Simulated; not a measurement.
**triplet LiH at 6 levels**

Aim: a comparison of 6 runs (UHF/3-21G, U-revPBE/3-21G, UHSE06/3-21G, UCAM-B3LYP/cc-pVTZ, RPA@PBE/3-21G, UCCSDT/3-21G) of triplet LiH. 

The results are computed with an electronic-structure code.

57 further runs of the same task are left out: 57 set aside as unsound or not needed.

**What is known from experiment.**

Lithium hydride, LiH, free molecule: measured properties

For the X ¹Σ⁺ ground state, reference works give an equilibrium bond length of 1.596 Å [7], with 1.59535 Å [9] and 1.60 Å [10] as further compiled values. The harmonic wavenumber ω_e is 1405.6 cm⁻¹ [7] or 1405.7 cm⁻¹ [6], and the rotational constant B_e is 7.514 cm⁻¹ [7]. Taken with the bond length, this B_e fits ⁷LiH. A rotational constant given simply as B, 7.51 cm⁻¹ [8], matches B_e and not the slightly smaller constant of the vibrational ground level.

The compiled dipole moments are 5.884 D [11], 5.88 D [10] and −5.882 D [12]. The last follows a convention in which a positive sign would put the negative charge on lithium [12], so its minus sign means Li⁺H⁻.

Three lines of the A ¹Σ⁺ – X ¹Σ⁺ system of ⁷LiH were measured by laser-induced fluorescence in a cold supersonic beam, with lithium supplied by laser ablation [5]. From v″ = 0 to v′ = 3, R(0) lies at 805798.1 GHz and R(1) at 805702.4 GHz; from v″ = 1 to v′ = 6, R(0) lies at 797837.6 GHz [5]. The wavemeter's absolute accuracy was ±0.6 GHz, and the frequencies agree with earlier tabulated ones or, for untabulated lines, with values from Dunham coefficients [5]. Each is a transition between single rovibrational levels, to be compared with a calculated level difference and not with a vertical excitation energy.

The compiled energy for dissociation into gaseous atoms is 56 kcal/mol at 0 K [3], and the bond enthalpy at 298 K is 56.91 ± 0.01 kcal/mol [1]. The zero-point energy, about 2 kcal/mol, has to be added to the 0 K value before it is compared with a calculated well depth. The standard enthalpy of formation of the gas is 139.2 kJ/mol [15], which is consistent with the 298 K bond enthalpy.

The compiled electron affinity is 0.342 ± 0.012 eV [4]. Two further compiled values belong to the deuterated molecule, LiD: a first ionization energy of 7.7 ± 0.1 eV [13], and a quadrupole coupling eqQ at the deuteron of 0.033 ± 0.001 MHz, from molecular beam resonance [14]. The isotope shift of the ionization energy is well below the quoted uncertainty.

One compiled dissociation energy, 2.43 eV, is labelled as a room-temperature value [2]. The label is doubtful, since the figure matches the 0 K energy and falls below the 298 K enthalpy.

Sources

[1] a printed reference work, on ionic radii and diatomic bond strengths tables
[2] a printed reference work, on covalent bonding in s-state diatomic molecules
[3] a printed reference work, on heats of formation and dissociation energies
[4] a printed reference work, on electron affinities of molecules and radicals
[5] "A supersonic beam of cold lithium hydride molecules" (2006, arXiv:physics/0612163)
[6] a printed reference work, on ab initio calculations of small molecule properties
[7] a printed reference work, on spectroscopic constants of diatomic molecules
[8] a printed reference work, on rotational energy levels and spectroscopy of linear molecules
[9] a printed reference work, on spectroscopic constants of diatomic molecules
[10] a printed reference work, on bond lengths and dipole moments of small molecules
[11] a printed reference work, on electric dipole moments of small molecules
[12] a printed reference work, on semiempirical orbital calculations compared with observed diatomic molecules
[13] a printed reference work, on gas-phase ionization energies and ion formation enthalpies
[14] a printed reference work, on hyperfine interactions from molecular beam resonance spectroscopy
[15] a printed reference work, on thermodynamic formation data for lead, lithium, magnesium compounds

The runs below aren't set against these values.

**1. The system as given**

LiH has 2 atoms, charge 0, and is taken as a triplet. As SMILES of the parent species, `[LiH]`. The bond length is the one measured for the parent species. That shape belongs to the parent species and isn't relaxed for this state.

Bond lengths: Li1–H2 1.596 Å.

**2. A single-point energy at UHF/3-21G (run 1)**

The input, run.yaml:

```yaml
crystal:
  periodic: [false, false, false]
  atoms:
    - {symbol: Li, position_ang: [0.000000, 0.000000, 0.000000]}
    - {symbol: H, position_ang: [0.000000, 0.000000, 1.595700]}
basis:
  gaussian: {orbitals: 3-21G.json}
total_charge: 0
magnetization: {spin_polarized: true, initial_magnetization: 2}
hamiltonian: {xc: hf}
accuracy: high
```

The basis set 3-21G is read from a file made from the Basis Set Exchange's data (not shown).

The run is started by

```bash
$ dft run run.yaml --threads 1 --pin off --max-ram 2610MiB --events-out events.jsonl --progress --plain --runs-dir runs
```

Output:

```text
Warning: RAYON_NUM_THREADS=1 ignored (pool sized by the plan → 1); use --threads N
Functional definition: HF
  name "HF"
  exchange = exact_x
  correlation = 0
204 factors; integrals over basis functions are off by at most 2.0e-9 eV
mean field evaluation 1: about -213.3175 eV, gradient 2.9e0 eV
mean field evaluation 2: about -213.3328 eV, gradient 2.9e0 eV
mean field evaluation 4: about -213.4770 eV, gradient 2.0e-1 eV
mean field evaluation 8: about -213.4792 eV, gradient 2.5e-6 eV
mean field evaluation 16: about -213.0597 eV, gradient 1.1e0 eV
mean field -213.47915008 eV, -7.8452140642 hartree, gradient 1.6e-8 eV, S^2 2.000004; 0 other end points of the search recorded, 0 dependent functions left out
reference -213.47915008 eV, -7.8452140642 hartree; 3, 1 occupied and 8, 10 virtual orbitals, 204 factors
Total energy: -213.47915008 eV, -7.8452140642 hartree
```

Run time: 0.06 s. Hardware: 1 thread of Arm Neoverse V1, shared host.

**3. A single-point energy at U-revPBE/3-21G (run 2)**

The input, job.yaml:

```yaml
crystal:
  periodic: [false, false, false]
  atoms:
    - {symbol: Li, position_ang: [0.000000, 0.000000, 0.000000]}
    - {symbol: H, position_ang: [0.000000, 0.000000, 1.595700]}
basis:
  gaussian: {orbitals: 3-21G.json}
magnetization: {spin_polarized: true, initial_magnetization: 2}
hamiltonian: {xc: {name: revPBE}}
accuracy: high
```

The basis set 3-21G is read from a file made from the Basis Set Exchange's data (not shown).

The run is started by

```bash
$ dft run job.yaml --threads 1 --pin off --max-ram 2610MiB --events-out events.jsonl --progress --plain --runs-dir runs
```

Output:

```text
Warning: RAYON_NUM_THREADS=1 ignored (pool sized by the plan → 1); use --threads N
Functional definition: revPBE
  name "revPBE"
  parameter kappa = 1.245
  parameter beta = 0.06672455060314922
  exchange = pbe_x(kappa = kappa, mu = beta*pi^2/3)
  correlation = pbe_c(beta = beta)
204 factors; integrals over basis functions are off by at most 2.0e-9 eV
mean field evaluation 1: about -214.9743 eV, gradient 1.2e0 eV
mean field evaluation 2: about -214.9944 eV, gradient 1.8e-1 eV
mean field evaluation 4: about -214.9931 eV, gradient 8.3e-3 eV
mean field evaluation 8: about -214.9931 eV, gradient 2.1e-5 eV
mean field evaluation 16: about -214.1896 eV, gradient 7.2e-3 eV
mean field -214.99314552 eV, -7.9008523701 hartree, gradient 6.0e-8 eV, S^2 2.000002; 3 other end points of the search recorded, 0 dependent functions left out
reference -214.99314821 eV, -7.9008524690 hartree; 3, 1 occupied and 8, 10 virtual orbitals, 204 factors
Total energy: -214.99314821 eV, -7.9008524690 hartree
```

Run time: 1.5 s. Hardware: 1 thread of Arm Neoverse V1, shared host; peak memory 0.096 GiB.

Runs 3 to 4 aren't shown in full; the table further down has their settings and results.

**4. The energy at RPA@PBE/3-21G (run 5)**

The input, in.yaml:

```yaml
crystal:
  periodic: [false, false, false]
  atoms:
    - {symbol: Li, position_ang: [0.000000, 0.000000, 0.000000]}
    - {symbol: H, position_ang: [0.000000, 0.000000, 1.595700]}
basis:
  gaussian:
    orbitals: 3-21G.json
accuracy: high
correlation:
  method: rpa
  frozen_orbitals: {H: 0, Li: 0}
magnetization:
  spin_polarized: true
  initial_magnetization: 2
hamiltonian:
  xc: pbe
```

The basis set 3-21G is read from a file made from the Basis Set Exchange's data (not shown).

The run is started by

```bash
$ dft run in.yaml --threads 1 --pin off --max-ram 2610MiB --events-out events.jsonl --progress --plain --runs-dir runs
```

Output:

```text
Warning: RAYON_NUM_THREADS=1 ignored (pool sized by the plan → 1); use --threads N
Functional definition: PBE
  name "PBE"
  parameter kappa = 0.804
[... 3 set-up lines as earlier in the session ...]
204 factors; integrals over basis functions are off by at most 2.0e-9 eV
mean field evaluation 1: about -214.2244 eV, gradient 1.2e0 eV
mean field evaluation 2: about -214.2227 eV, gradient 1.1e0 eV
mean field evaluation 4: about -214.2430 eV, gradient 7.6e-3 eV
mean field evaluation 8: about -214.2429 eV, gradient 1.5e-5 eV
mean field evaluation 16: about -213.4408 eV, gradient 6.8e-3 eV
mean field evaluation 32: about -214.2504 eV, gradient 2.1e-1 eV
mean field evaluation 64: about -213.4571 eV, gradient 2.1e-1 eV
mean field -214.24289319 eV, -7.8732811058 hartree, gradient 3.8e-8 eV, S^2 2.000002; 8 other end points of the search recorded, 0 dependent functions left out
reference -213.42822740 eV, -7.8433426902 hartree; 3, 1 occupied and 8, 10 virtual orbitals, 204 factors
Total energy: -214.07357006 eV, -7.8670585954 hartree
```

Wall time 3.6 s (1 thread of Arm Neoverse V1, shared host); peak memory 0.1 GiB.

**5. The energy at UCCSDT/3-21G (run 6)**

The input, job.yaml:

```yaml
basis:
  gaussian:
    orbitals: 3-21G.json
crystal:
  periodic: [false, false, false]
  atoms:
    - symbol: Li
      position_ang: [0.000000, 0.000000, 0.000000]
    - symbol: H
      position_ang: [0.000000, 0.000000, 1.595700]
magnetization:
  spin_polarized: true
  initial_magnetization: 2
accuracy: high
scf:
  omitted_lower_state_checks: [cluster_reference, increment]
correlation:
  method: ccsdt
  frozen_orbitals: {H: 0, Li: 0}
```

The basis set 3-21G is read from a file made from the Basis Set Exchange's data (not shown).

The run is started by

```bash
$ dft run job.yaml --threads 1 --pin off --max-ram 2610MiB --events-out events.jsonl --progress --plain --runs-dir runs
```

Output (excerpt; [...] marks lines left out):

```text
Warning: RAYON_NUM_THREADS=1 ignored (pool sized by the plan → 1); use --threads N
[... 2 set-up lines as earlier in the session ...]
[...]
204 factors; integrals over basis functions are off by at most 2.0e-9 eV
[...]
mean field -213.47915008 eV, -7.8452140642 hartree, gradient 1.6e-8 eV, S^2 2.000004; 2 other end points of the search recorded, 0 dependent functions left out
reference -213.47915008 eV, -7.8452140642 hartree; 3, 1 occupied and 8, 10 virtual orbitals, 204 factors
second order -0.01016435 eV of doubles, -0.00000000 eV of singles
cycle   1  -0.01149808 eV  change   -1.3e-3 eV  update   3.5e-3
[...]
cycle  14  -0.01229337 eV  change  -1.8e-10 eV  update  3.5e-10
Total energy: -213.49144345 eV, -7.8456658370 hartree
Checks for a lower state left out: cluster_reference, increment
```

Wall time 0.54 s (1 thread of Arm Neoverse V1, shared host).

**6. All runs side by side**

| run | level | frozen core orbitals | energy (Eh) | ⟨S²⟩ | wall time |
| --- | --- | --- | --- | --- | --- |
| 1 | UHF/3-21G | – | -7.845214 | 2.000 | 0.06 s |
| 2 | U-revPBE/3-21G | – | -7.900852 | 2.000 | 1.5 s |
| 3 | UHSE06/3-21G | – | -7.879423 | 2.000 | 2.1 s |
| 4 | UCAM-B3LYP/cc-pVTZ | – | -7.940181 | 2.000 | 2.3 s |
| 5 | RPA@PBE/3-21G | 0 | -7.867059 | 2.000 | 3.6 s |
| 6 | UCCSDT/3-21G | 0 | -7.845666 | 2.000 | 0.54 s |

**7. Summary of results**

```
                                quantity        value
                     run 6: total energy  -7.84567 Eh
               run 6: correlation energy     -0.5 mEh
run 6: ⟨S²⟩ of the reference determinant        2.000
                    run 6: T1 diagnostic        0.000
```

Totals of different functionals can't be ranked against each other. All runs together took 10 s, the longest 3.6 s.
